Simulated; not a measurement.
# Sn (Fd-3m): the listed cell

Aim: the state of Sn (Fd-3m) with the cell held as listed. The run doesn't test whether this is the element's stable form.

Program: an electronic-structure code. Level of theory: DFT PBE, scalar-relativistic, plane waves, PAW. These are calculated values, not measurements.

## Step 1: The starting structure

Symmetry: Fd-3m, No. 227, cubic system. The conventional cell has a = 6.467 Å, b = 6.467 Å, c = 6.467 Å, α = 90.00°, β = 90.00°, γ = 90.00°. Around Sn (site symmetry -43m) lie 4 Sn at 2.80 Å.

Coordinates:

```cif
data_structure
_symmetry_space_group_name_H-M 'Fd-3m:1'
_symmetry_Int_Tables_number 227
_cell_length_a 6.4667
_cell_length_b 6.4667
_cell_length_c 6.4667
_cell_angle_alpha 90.000
_cell_angle_beta 90.000
_cell_angle_gamma 90.000
_cell_volume 270.42
loop_
_atom_site_label
_atom_site_type_symbol
_atom_site_symmetry_multiplicity
_atom_site_Wyckoff_symbol
_atom_site_fract_x
_atom_site_fract_y
_atom_site_fract_z
_atom_site_occupancy
Sn1 Sn 8 b 0.00000 0.00000 0.50000 1
```

## Step 2: The listed cell

input.yaml

```yaml
crystal:
  lattice:
    - [0.0, 3.2333428, 3.2333428]
    - [3.2333428, 0.0, 3.2333428]
    - [3.2333428, 3.2333428, 0.0]
  atoms:
    - { symbol: Sn, position: [0.0, 0.0, 0.0] }
    - { symbol: Sn, position: [0.25, 0.25, 0.25] }
basis:
  ecutwfc: 420
  ecutrho_ratio: 4
kpoints:
  mp_grid: { grid: [12, 12, 12] }
hamiltonian:
  xc: pbe
scf:
  occupations: { method: gaussian, width: 0.05 }
output:
  forces: true
  stress: true
  eigenvalues: true
```

Command:

```sh
$ dft run input.yaml --threads 4 --pin off --max-ram 10240MiB --backend cpu --events-out ev --progress --plain --runs-dir out
```

Q: Predict the outcome of this session. Wanted: volume; pressure; conventional cell; gap on the mesh.

**Answer**, as computed:

```
         quantity                                                                      value
           volume                                                             33.803 Å³/atom
         pressure                                                                   3.78 GPa
conventional cell  a = 6.467 Å, b = 6.467 Å, c = 6.467 Å, α = 90.00°, β = 90.00°, γ = 90.00°
  gap on the mesh                                                               none (metal)
```

In words: Held at the listed cell, this level shows 3.8 GPa, so it wants a larger volume. Spin–orbit coupling is left out, though the cell holds Sn; it can open a gap where p bands cross.

**Sources of the measured values.**

Gray tin (α-Sn): measured properties of the diamond-structure phase

In gray tin each atom is bound covalently to four tetrahedral neighbours in the diamond structure (Fd-3m), and reference works give a cubic lattice constant of 6.4892 Å at room temperature [4] and a density of 5.75 g/cm³ [7]. This open structure is the stable one only below the transition to metallic white tin at 286.2 K, so gray tin at room temperature is metastable.

The two phases lie close in energy. Forming gray tin from white tin at the transition has a compiled enthalpy of −2.25 kJ/mol [2]. That figure includes the thermal and zero-point energies of both phases, whose difference is not negligible beside so small a quantity, and it should not be equated with a static energy difference.

The lattice vibrations were measured on a bulk crystal at 90 K by inelastic neutron scattering, and the frequencies are quoted here from a compilation. The optical mode at Γ lies at 6.00 ± 0.06 THz [1]. At X the modes are TA 1.25 ± 0.06, LA/LO 4.67 ± 0.06 and TO 5.51 ± 0.08 THz; at L they are TA 1.00 ± 0.04, LA 4.15 ± 0.04, LO 4.89 ± 0.08 and TO 5.74 ± 0.12 THz [1]. The compiled molar heat capacity at constant pressure is 19.09 J/(mol K) at 100 K [1] and 25.656 J/(mol K) at the transition [2]. A compiled standard entropy of 44.8 J/(mol K) [8] is slightly above the usual value, near 44.

The bonding leaves no gap between filled and empty states: the compiled band gap at 300 K is 0.0 eV [6], as expected of a zero-gap semimetal. The light electron at Γ8 has a density-of-states mass of 0.0236 ± 0.0002 m₀ at 1.3 K [10]. Interband magnetoreflection gives hole masses of 0.195 m₀ at Γ8 and 0.058 m₀ at Γ7 [10]. Infrared reflectance at room temperature gives a high-frequency dielectric constant of 24 [9].

At higher energies, reflectance shows a valence-band splitting of 0.47 eV in the E1 peak [14]. The same compilation places the X4 to X1 transition at 3.5 eV at room temperature [14], but this is an old assignment of the E2 peak, and the number is safer as a peak position than as a level separation at X.

One value comes from a strained film. For 20 nm of α-Sn grown by molecular-beam epitaxy on InSb(100), under about 0.22 % in-plane compression, conversion electron Mössbauer spectroscopy at room temperature gives a ¹¹⁹Sn isomer shift of 2.13 ± 0.01 mm/s relative to SnO₂ [5]. The α-Sn peak dominates the spectra, with a small SnO₂ peak beside it [5].

Some values filed under gray tin belong to white tin and are no test of the diamond structure. Among them are the superconducting critical temperature of 3.722 ± 0.001 K [13], the resistivity of 11.4 × 10⁻⁶ Ω cm at 20 °C [11] and the sublimation enthalpy of 301.2 ± 1.7 kJ/mol at 298.15 K [3]. A linear expansion coefficient of 21.2 × 10⁻⁶ /K at room temperature [12] probably belongs there too, since gray tin expands far less.

Sources

[1] a printed reference work, on heat capacities and phonon frequencies of group IV semiconductors
[2] a printed reference work, on thermodynamic properties of polymorphic elements and minerals
[3] a printed reference work, on standard thermochemical values of elements and compounds
[4] a printed reference work, on crystal structure and properties of common semiconductors
[5] "Structural and electronic properties of the pure and stable elemental 3D topological Dirac semimetal $\alpha$-Sn" (2019, arXiv:1912.01470)
[6] a printed reference work, on band gaps and properties of common semiconductors
[7] a printed reference work, on properties of elemental and III-V semiconductors
[8] a printed reference work, on standard thermodynamic properties of inorganic and organic substances
[9] a printed reference work, on dielectric, optical and structural data of semiconductors
[10] a printed reference work, on effective masses and transport in group IV semiconductors
[11] a printed reference work, on electrical resistivities of metals, alloys and insulators
[12] a printed reference work, on dielectric and thermal expansion data for electronic materials
[13] a printed reference work, on critical temperatures and properties of superconducting elements
[14] a printed reference work, on interband reflectance and modulation spectroscopy of semiconductors

Time and hardware: the PBE single point behind this (2 atoms in its input) took 0.56 s (wall time) on 4 threads of AMD EPYC 9R45 (Zen 5). The host was shared, and the program was a development build.
